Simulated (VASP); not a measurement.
# ZnGeAs2 (I-42d) in VASP: further runs

Runs on ZnGeAs2. Level: PBEsol. Tasks: single point.

Everything below comes from runs of VASP 6.6.1. Logs are shortened: lines on timing, memory, paths and dates and some standing lists are left out, and cuts for length are marked.

**Experimental background.**

From a printed reference work, textbook, for a bulk crystal of ZnGeAs2 at 300 K: band gap 1.15 eV.

The results are compared with them further down.

**1. The cell of the first run**

It takes space group I-42d (No. 122, tetragonal). Conventional cell: a = 5.670 Å, b = 5.670 Å, c = 11.150 Å, α = 90.00°, β = 90.00°, γ = 90.00°. Within 3.2 Å of As (site symmetry 2) lie 2 Ge at 2.40 Å and 2 Zn at 2.49 Å. Within 3.2 Å of Ge (site symmetry -4) lie 4 As at 2.40 Å. Zn (site symmetry -4) has 4 As at 2.49 Å within 3.3 Å.

**2. Single point, PBEsol**

Contents of INCAR:

```
ALGO = Normal ; EDIFF = 1E-6
ENCUT = 520 ; GGA = PS
ISIF = 2 ; ISMEAR = -1
LASPH = T ; LCHARG = F
LREAL = F ; LWAVE = F
NBANDS = 46 ; NELM = 80
PREC = Accurate ; SIGMA = 0.05
```

Contents of KPOINTS:

```
k-points
0
Gamma
  7 7 7
```

Contents of POSCAR:

```
ZnGeAs2
1.0
   -2.8350000000      2.8350000000      5.5750000000
    2.8350000000     -2.8350000000      5.5750000000
    2.8350000000      2.8350000000     -5.5750000000
As Ge Zn
4 2 2
Direct
    0.1390000000      0.6250000000      0.0140000000
    0.8750000000      0.8610000000      0.4860000000
    0.6110000000      0.1250000000      0.9860000000
    0.3750000000      0.3890000000      0.5140000000
    0.2500000000      0.7500000000      0.5000000000
    0.5000000000      0.5000000000      0.0000000000
    0.7500000000      0.2500000000      0.5000000000
    0.0000000000      0.0000000000      0.0000000000
```

Potentials or basis: VASP PAW PBE potentials, release 64 (As, Ge_d, Zn).

Run with:

```bash
cat potpaw_PBE.64/As/POTCAR potpaw_PBE.64/Ge_d/POTCAR potpaw_PBE.64/Zn/POTCAR > POTCAR
mpirun -np 1 vasp_std > vasp.out
```

OUTCAR:

```text
EDIFF = 1E-6
   ENCUT = 520
   GGA = PS
   ISIF = 2
   ISMEAR = -1
   LASPH = T
   LREAL = F
   NELM = 80
   PREC = Accurate

 ion  position               nearest neighbor table
   1  0.139  0.625  0.014-   5 2.40   6 2.40   8 2.49   7 2.49
   2  0.875  0.861  0.486-   5 2.40   6 2.40   8 2.49   7 2.49
   3  0.611  0.125  0.986-   5 2.40   6 2.40   7 2.49   8 2.49
   4  0.375  0.389  0.514-   6 2.40   5 2.40   7 2.49   8 2.49
   5  0.250  0.750  0.500-   1 2.40   2 2.40   3 2.40   4 2.40
   6  0.500  0.500  0.000-   4 2.40   2 2.40   3 2.40   1 2.40
   7  0.750  0.250  0.500-   1 2.49   2 2.49   4 2.49   3 2.49
   8  0.000  0.000  0.000-   4 2.49   1 2.49   3 2.49   2 2.49

  LATTYP: Found a body centered tetragonal cell.
 ALAT       =     5.6700000000
 C/A-ratio  =     1.9664902998

  Lattice vectors:

 A1 = (  -2.8350000000,   2.8350000000,   5.5750000000)
 A2 = (   2.8350000000,  -2.8350000000,   5.5750000000)
 A3 = (   2.8350000000,   2.8350000000,  -5.5750000000)

Analysis of symmetry for initial positions (statically):
=====================================================================
 Subroutine PRICEL returns:
 Original cell was already a primitive cell.

 Routine SETGRP: Setting up the symmetry group for a
 body centered tetragonal supercell.

 Subroutine GETGRP returns: Found  8 space group operations
 (whereof  4 operations were pure point group operations)
 out of a pool of 16 trial point group operations.

The static configuration has the point symmetry S_4 .
 The point group associated with its full space group is D_2d.

Analysis of symmetry for dynamics (positions and initial velocities):
=====================================================================
 Subroutine PRICEL returns:
 Original cell was already a primitive cell.

 Routine SETGRP: Setting up the symmetry group for a
 body centered tetragonal supercell.

 Subroutine GETGRP returns: Found  8 space group operations
 (whereof  4 operations were pure point group operations)
 out of a pool of 16 trial point group operations.

The dynamic configuration has the point symmetry S_4 .
 The point group associated with its full space group is D_2d.

 Subroutine INISYM returns: Found  8 space group operations
 (whereof  4 operations are pure point group operations),
 and found     1 'primitive' translations

----------------------------------------------------------------------------------------

                                     Primitive cell

  volume of cell :     179.2301

  direct lattice vectors                    reciprocal lattice vectors
    -2.835000000  2.835000000  5.575000000     0.000000000  0.176366843  0.089686099
     2.835000000 -2.835000000  5.575000000     0.176366843  0.000000000  0.089686099
     2.835000000  2.835000000 -5.575000000     0.176366843  0.176366843  0.000000000

  length of vectors
     6.866955293  6.866955293  6.866955293     0.197860708  0.197860708  0.249420381

  position of ions in fractional coordinates (direct lattice)
     0.139000000  0.625000000  0.014000000
     0.875000000  0.861000000  0.486000000
     0.611000000  0.125000000  0.986000000
     0.375000000  0.389000000  0.514000000
     0.250000000  0.750000000  0.500000000
     0.500000000  0.500000000  0.000000000
     0.750000000  0.250000000  0.500000000
     0.000000000  0.000000000  0.000000000

  ion indices of the primitive-cell ions
   primitive index   ion index
                 1           1
                 2           2
                 3           3
                 4           4
                 5           5
                 6           6
                 7           7
                 8           8

----------------------------------------------------------------------------------------

 KPOINTS: k-points

Automatic generation of k-mesh.
 Grid dimensions read from file:
 generate k-points for:    7    7    7

 Generating k-lattice:

  Cartesian coordinates                     Fractional coordinates (reciprocal lattice)
     0.000000000  0.025195263  0.012812300     0.142857143  0.000000000  0.000000000
     0.025195263  0.000000000  0.012812300     0.000000000  0.142857143  0.000000000
     0.025195263  0.025195263  0.000000000     0.000000000  0.000000000  0.142857143

  Length of vectors
     0.028265815  0.028265815  0.035631483

  Shift w.r.t. Gamma in fractional coordinates (k-lattice)
     0.000000000  0.000000000  0.000000000

 Subroutine IBZKPT returns following result:
 ===========================================

 Found     40 irreducible k-points:

 Following reciprocal coordinates:
            Coordinates               Weight
  0.000000  0.000000  0.000000      1.000000
  0.142857 -0.000000  0.000000      8.000000
  0.285714  0.000000  0.000000      8.000000
  0.428571 -0.000000  0.000000      8.000000
  0.142857  0.142857  0.000000      8.000000
  0.285714  0.142857  0.000000     16.000000
[... 16 lines left out ...]
 -0.142857  0.285714  0.142857      8.000000
 -0.428571  0.428571  0.142857      8.000000
 [... further k-points ...]
   k-points           NKPTS =     40   k-points in BZ     NKDIM =     40   number of bands    NBANDS=     46
   number of dos      NEDOS =    301   number of ions     NIONS =      8
   total plane-waves  NPLWV = 157464
   dimension x,y,z NGX =    54 NGY =   54 NGZ =   54
   dimension x,y,z NGXF=   108 NGYF=  108 NGZF=  108
   ions per type =               4   2   2
   NGX,Y,Z   is equivalent  to a cutoff of  13.07, 13.07, 13.07 a.u.
   NGXF,Y,Z  is equivalent  to a cutoff of  26.15, 26.15, 26.15 a.u.
 SYSTEM =  unknown system
   PREC   = accura    normal or accurate (medium, high low for compatibility)
   ISTART =      0    job   : 0-new  1-cont  2-samecut
   ICHARG =      2    charge: 1-file 2-atom 10-const
   ISPIN  =      1    spin polarized calculation?
   LNONCOLLINEAR =      F non collinear calculations
   LSORBIT =      F    spin-orbit coupling
   LASPH  =      T    aspherical Exc in radial PAW
   ENCUT  =  520.0 eV  38.22 Ry    6.18 a.u.  12.77 12.77 12.77*2*pi/ulx,y,z
   NELM   =     80;   NELMIN=  2; NELMDL= -5     # of ELM steps
   EDIFF  = 0.1E-05   stopping-criterion for ELM
   LREAL  =      F    real-space projection
   EDIFFG = 0.1E-04   stopping-criterion for IOM
   NSW    =      0    number of steps for IOM
   IBRION =     -1    ionic relax: 0-MD 1-quasi-New 2-CG
   NFREE  =      0    steps in history (QN), initial steepest desc. (CG)
   ISIF   =      2    stress and relaxation
   ISYM   =      2    0-nonsym 1-usesym 2-fastsym
   POTIM  = 0.5000    time-step for ionic-motion
   TEBEG  =    0.0;   TEEND  =   0.0 temperature during run
   PSTRESS=    0.0 pullay stress
   NELECT =      72.0000    total number of electrons
   NUPDOWN=      -1.0000    fix difference up-down
   EMIN   =  10.00;   EMAX   =-10.00  energy-range for DOS
   EFERMI =   0.00;   METHOD = LEGACY
   ISMEAR =    -1;   SIGMA  =   0.05  broadening in eV -4-tet -1-fermi 0-gaus
   EFERMI_NEDOS =   21; number of points for ismear=-14 and -15
   IALGO  =     38    algorithm
   IMIX   =      4    mixing-type and parameters
     AMIX     =   0.40;   BMIX     =  1.00
     AMIX_MAG =   1.60;   BMIX_MAG =  1.00
  volume/ion in A,a.u.               =      22.40       151.19
  Fermi-wavevector in a.u.,A,eV,Ry     =   1.207949  2.282693 19.852822  1.459141
  Thomas-Fermi vector in A             =   2.343572
   LORBIT       =      0    0 simple, 1 ext, 2 COOP (PROOUT), +10 PAW based schemes
   GGA     = PS    functional components
   LHFCALC =     F    Hartree Fock is set to
   AEXX    =    0.0000 exact exchange contribution
   IVDW    =     0    specifies the selected vdW correction
   LEPSILON=     F    determine dielectric tensor
   LRPA    =     F    only Hartree local field effects (RPA)
 non-spin polarized calculation
  energy-cutoff  :      520.00
  volume of cell :      179.23
 maximum number of plane-waves:      4861
 NGX is ok and might be reduce to    54
   NGX = 25   NGY = 25   NGZ = 25

 number of electron      72.0000028 magnetization

 Free energy of the ion-electron system (eV)
  ---------------------------------------------------
  ext. energy  EPLUGINS =         0.00000000
  ---------------------------------------------------
  free energy    TOTEN  =       -34.35201077 eV

  energy without entropy =      -34.35178513  energy(sigma->0) =      -34.35189795

 E-fermi :   3.5748     XC(G=0):  -9.7643

 val. band max:        3.4157133177   @ k =   0.0000   0.0000   0.0000
 cond. band min:       3.6930417971   @ k =   0.0000   0.0000   0.0000
 fundamental gap:      0.2773284794
 Fermi energy:         3.5748252131

 k-point     1 :       0.0000    0.0000    0.0000
  band No.  band energies     occupation
      1     -21.4994      2.00000
      2     -21.4987      2.00000
      3     -21.4987      2.00000
      4     -21.4937      2.00000
      5     -21.4889      2.00000
      6     -21.4889      2.00000
[... 38 lines left out ...]
     45       8.1695      0.00000
     46       8.1695      0.00000

 k-point     2 :       0.1429   -0.0000    0.0000
  band No.  band energies     occupation
      1     -21.4994      2.00000
      2     -21.4987      2.00000
      3     -21.4984      2.00000
      4     -21.4938      2.00000
      5     -21.4893      2.00000
      6     -21.4888      2.00000
[... 38 lines left out ...]
     45       8.0949      0.00000
     46       8.6206      0.00000

 k-point     3 :       0.2857    0.0000    0.0000
  band No.  band energies     occupation
      1     -21.4995      2.00000
      2     -21.4988      2.00000
      3     -21.4978      2.00000
      4     -21.4936      2.00000
      5     -21.4904      2.00000
      6     -21.4885      2.00000
[... 1018 lines left out ...]
     45       8.6637      0.00000
     46       9.1012      0.00000

 k-point    24 :      -0.4286    0.4286    0.1429
  band No.  band energies     occupation
      1     -21.4993      2.00000
      2     -21.4989      2.00000
      3     -21.4956      2.00000
      4     -21.4942      2.00000
      5     -21.4912      2.00000
      6     -21.4898      2.00000
[... 38 lines left out ...]
     45       8.3325      0.00000
     46       8.5410      0.00000

 [... further k-points ...]

------------------------ aborting loop because EDIFF is reached ----------------------------------------

  FORCE on cell =-STRESS in cart. coord.  units (eV):
  Direction    XX          YY          ZZ          XY          YZ          ZX
  --------------------------------------------------------------------------------------
  -------------------------------------------------------------------------------------
  Total        0.9117900      0.9117900      0.6041953      0.0000000      0.0000000      0.0000000
  in kB        8.1506906      8.1506906      5.4010346      0.0000000      0.0000000      0.0000000
  external PRESSURE =       7.2341386 kB  Pullay stress =       0.0000000 kB

 VOLUME and BASIS-vectors are now :
 -----------------------------------------------------------------------------
  energy-cutoff  :      520.00
  volume of cell :      179.23
      direct lattice vectors                 reciprocal lattice vectors
    -2.835000000  2.835000000  5.575000000     0.000000000  0.176366843  0.089686099
     2.835000000 -2.835000000  5.575000000     0.176366843  0.000000000  0.089686099
     2.835000000  2.835000000 -5.575000000     0.176366843  0.176366843  0.000000000

 POSITION                                       TOTAL-FORCE (eV/Angst)
 -----------------------------------------------------------------------------------
      1.41750     -1.33812      4.18125        -0.000000     -0.878444      0.000000
      1.33812      1.41750      6.96875         0.878444     -0.000000      0.000000
      1.41750      4.17312     -1.39375        -0.000000      0.878444      0.000000
      1.49688      1.41750      1.39375        -0.878444     -0.000000      0.000000
      2.83500      0.00000      2.78750        -0.000000     -0.000000      0.000000
      0.00000      0.00000      5.57500        -0.000000     -0.000000      0.000000
      0.00000      2.83500      2.78750        -0.000000     -0.000000      0.000000
      0.00000      0.00000      0.00000        -0.000000     -0.000000      0.000000
 -----------------------------------------------------------------------------------
    total drift:                                0.000013      0.000013      0.000008

  FREE ENERGIE OF THE ION-ELECTRON SYSTEM (eV)
  ---------------------------------------------------
  free  energy   TOTEN  =       -34.3520107677 eV

  energy  without entropy=      -34.3517851275  energy(sigma->0) =      -34.35189795
```

Wall time 3.9 min (1 thread of Intel Xeon 6975P-C (Granite Rapids), shared host); peak memory 0.58 GiB.

What came out:

- Free energy: -34.3520 eV
- Pressure: 0.7 GPa
- Largest force: 0.878 eV/Å
- Band gap on the k mesh: 0.28 eV

Forces in eV/Å, atoms in the order of the input:
```
As   0.000 -0.878  0.000
As   0.878  0.000  0.000
As   0.000  0.878  0.000
As  -0.878  0.000  0.000
Ge   0.000  0.000  0.000
Ge   0.000  0.000  0.000
Zn   0.000  0.000  0.000
Zn   0.000  0.000  0.000
```

Stress tensor (GPa, compression positive):
```
0.82 0.00 0.00
0.00 0.82 0.00
0.00 0.00 0.54
```

Caveat: semilocal functionals underestimate gaps, and a narrow one can read as zero; the PAW data sets were made with another functional, which shifts forces and pressure a little.

**3. Single point, PBEsol (22.40 Å³/atom)**

Contents of INCAR:

```
SYSTEM = ZnGeAs2
PREC = Accurate ; ENCUT = 520
EDIFF = 1E-7 ; ISMEAR = -1
SIGMA = 0.05 ; LREAL = .FALSE.
LASPH = .TRUE. ; NELM = 80
ALGO = Normal ; ISIF = 2
LWAVE = .FALSE. ; LCHARG = .FALSE.
GGA = PS ; NBANDS = 46
```

Contents of KPOINTS:

```
regular mesh
0
G
  7 7 7
  0 0 0
```

POSCAR is that of step 2.

Potentials or basis: VASP PAW PBE potentials, release 64 (As, Ge_d, Zn).

Run with:

```bash
cat potpaw_PBE.64/As/POTCAR potpaw_PBE.64/Ge_d/POTCAR potpaw_PBE.64/Zn/POTCAR > POTCAR
mpirun -np 1 vasp_std > vasp.out
```

OUTCAR:

```text
SYSTEM = ZnGeAs2
   PREC = Accurate
   ENCUT = 520
   EDIFF = 1E-7
   ISMEAR = -1
   LREAL = .FALSE.
   LASPH = .TRUE.
   NELM = 80
   ISIF = 2
   GGA = PS

 ion  position               nearest neighbor table
   1  0.139  0.625  0.014-   5 2.40   6 2.40   8 2.49   7 2.49
   2  0.875  0.861  0.486-   5 2.40   6 2.40   8 2.49   7 2.49
   3  0.611  0.125  0.986-   5 2.40   6 2.40   7 2.49   8 2.49
   4  0.375  0.389  0.514-   6 2.40   5 2.40   7 2.49   8 2.49
   5  0.250  0.750  0.500-   1 2.40   2 2.40   3 2.40   4 2.40
   6  0.500  0.500  0.000-   4 2.40   2 2.40   3 2.40   1 2.40
   7  0.750  0.250  0.500-   1 2.49   2 2.49   4 2.49   3 2.49
   8  0.000  0.000  0.000-   4 2.49   1 2.49   3 2.49   2 2.49
[... 1391 lines left out ...]
  in kB        8.2588612      8.2588612      5.5102176      0.0000000     -0.0000000      0.0000000
  external PRESSURE =       7.3426467 kB  Pullay stress =       0.0000000 kB

 VOLUME and BASIS-vectors are now :
 -----------------------------------------------------------------------------
  energy-cutoff  :      520.00
  volume of cell :      179.23
      direct lattice vectors                 reciprocal lattice vectors
    -2.835000000  2.835000000  5.575000000     0.000000000  0.176366843  0.089686099
     2.835000000 -2.835000000  5.575000000     0.176366843  0.000000000  0.089686099
     2.835000000  2.835000000 -5.575000000     0.176366843  0.176366843  0.000000000

 POSITION                                       TOTAL-FORCE (eV/Angst)
 -----------------------------------------------------------------------------------
      1.41750     -1.33812      4.18125         0.000000     -0.878222      0.000000
      1.33812      1.41750      6.96875         0.878222     -0.000000     -0.000000
      1.41750      4.17312     -1.39375        -0.000000      0.878222     -0.000000
      1.49688      1.41750      1.39375        -0.878222      0.000000      0.000000
      2.83500      0.00000      2.78750         0.000000     -0.000000     -0.000000
      0.00000      0.00000      5.57500         0.000000      0.000000      0.000000
      0.00000      2.83500      2.78750         0.000000     -0.000000      0.000000
      0.00000      0.00000      0.00000         0.000000      0.000000     -0.000000
 -----------------------------------------------------------------------------------
    total drift:                                0.000013      0.000013      0.000009

  FREE ENERGIE OF THE ION-ELECTRON SYSTEM (eV)
  ---------------------------------------------------
  free  energy   TOTEN  =       -34.3520106786 eV

  energy  without entropy=      -34.3517850160  energy(sigma->0) =      -34.35189785
```

Run time: 3.9 min. Hardware: 1 thread of Intel Xeon 6975P-C (Granite Rapids), shared host; peak memory 0.58 GiB.

What came out:

```
Free energy            : -34.3520 eV
Pressure               : 0.7 GPa
Largest force          : 0.878 eV/Å
Band gap on the k mesh : 0.28 eV
```

Forces in eV/Å, atoms in the order of the input:
```
As   0.000 -0.878  0.000
As   0.878  0.000  0.000
As   0.000  0.878  0.000
As  -0.878  0.000  0.000
Ge   0.000  0.000  0.000
Ge   0.000  0.000  0.000
Zn   0.000  0.000  0.000
Zn   0.000  0.000  0.000
```

Caveat: semilocal functionals underestimate gaps, and a narrow one can read as zero; the PAW data sets were made with another functional, which shifts forces and pressure a little.

**4. How close it comes**

Step 2. Measured gap of ZnGeAs2: 1.15 eV (300 K; a printed reference work, textbook). This calculation gives 0.28 eV (-0.87 eV). Spin-orbit coupling on As, Ge is left out. The value is that of PBEsol, without temperature or zero-point motion. Semilocal functionals fall short of measured gaps as a rule.
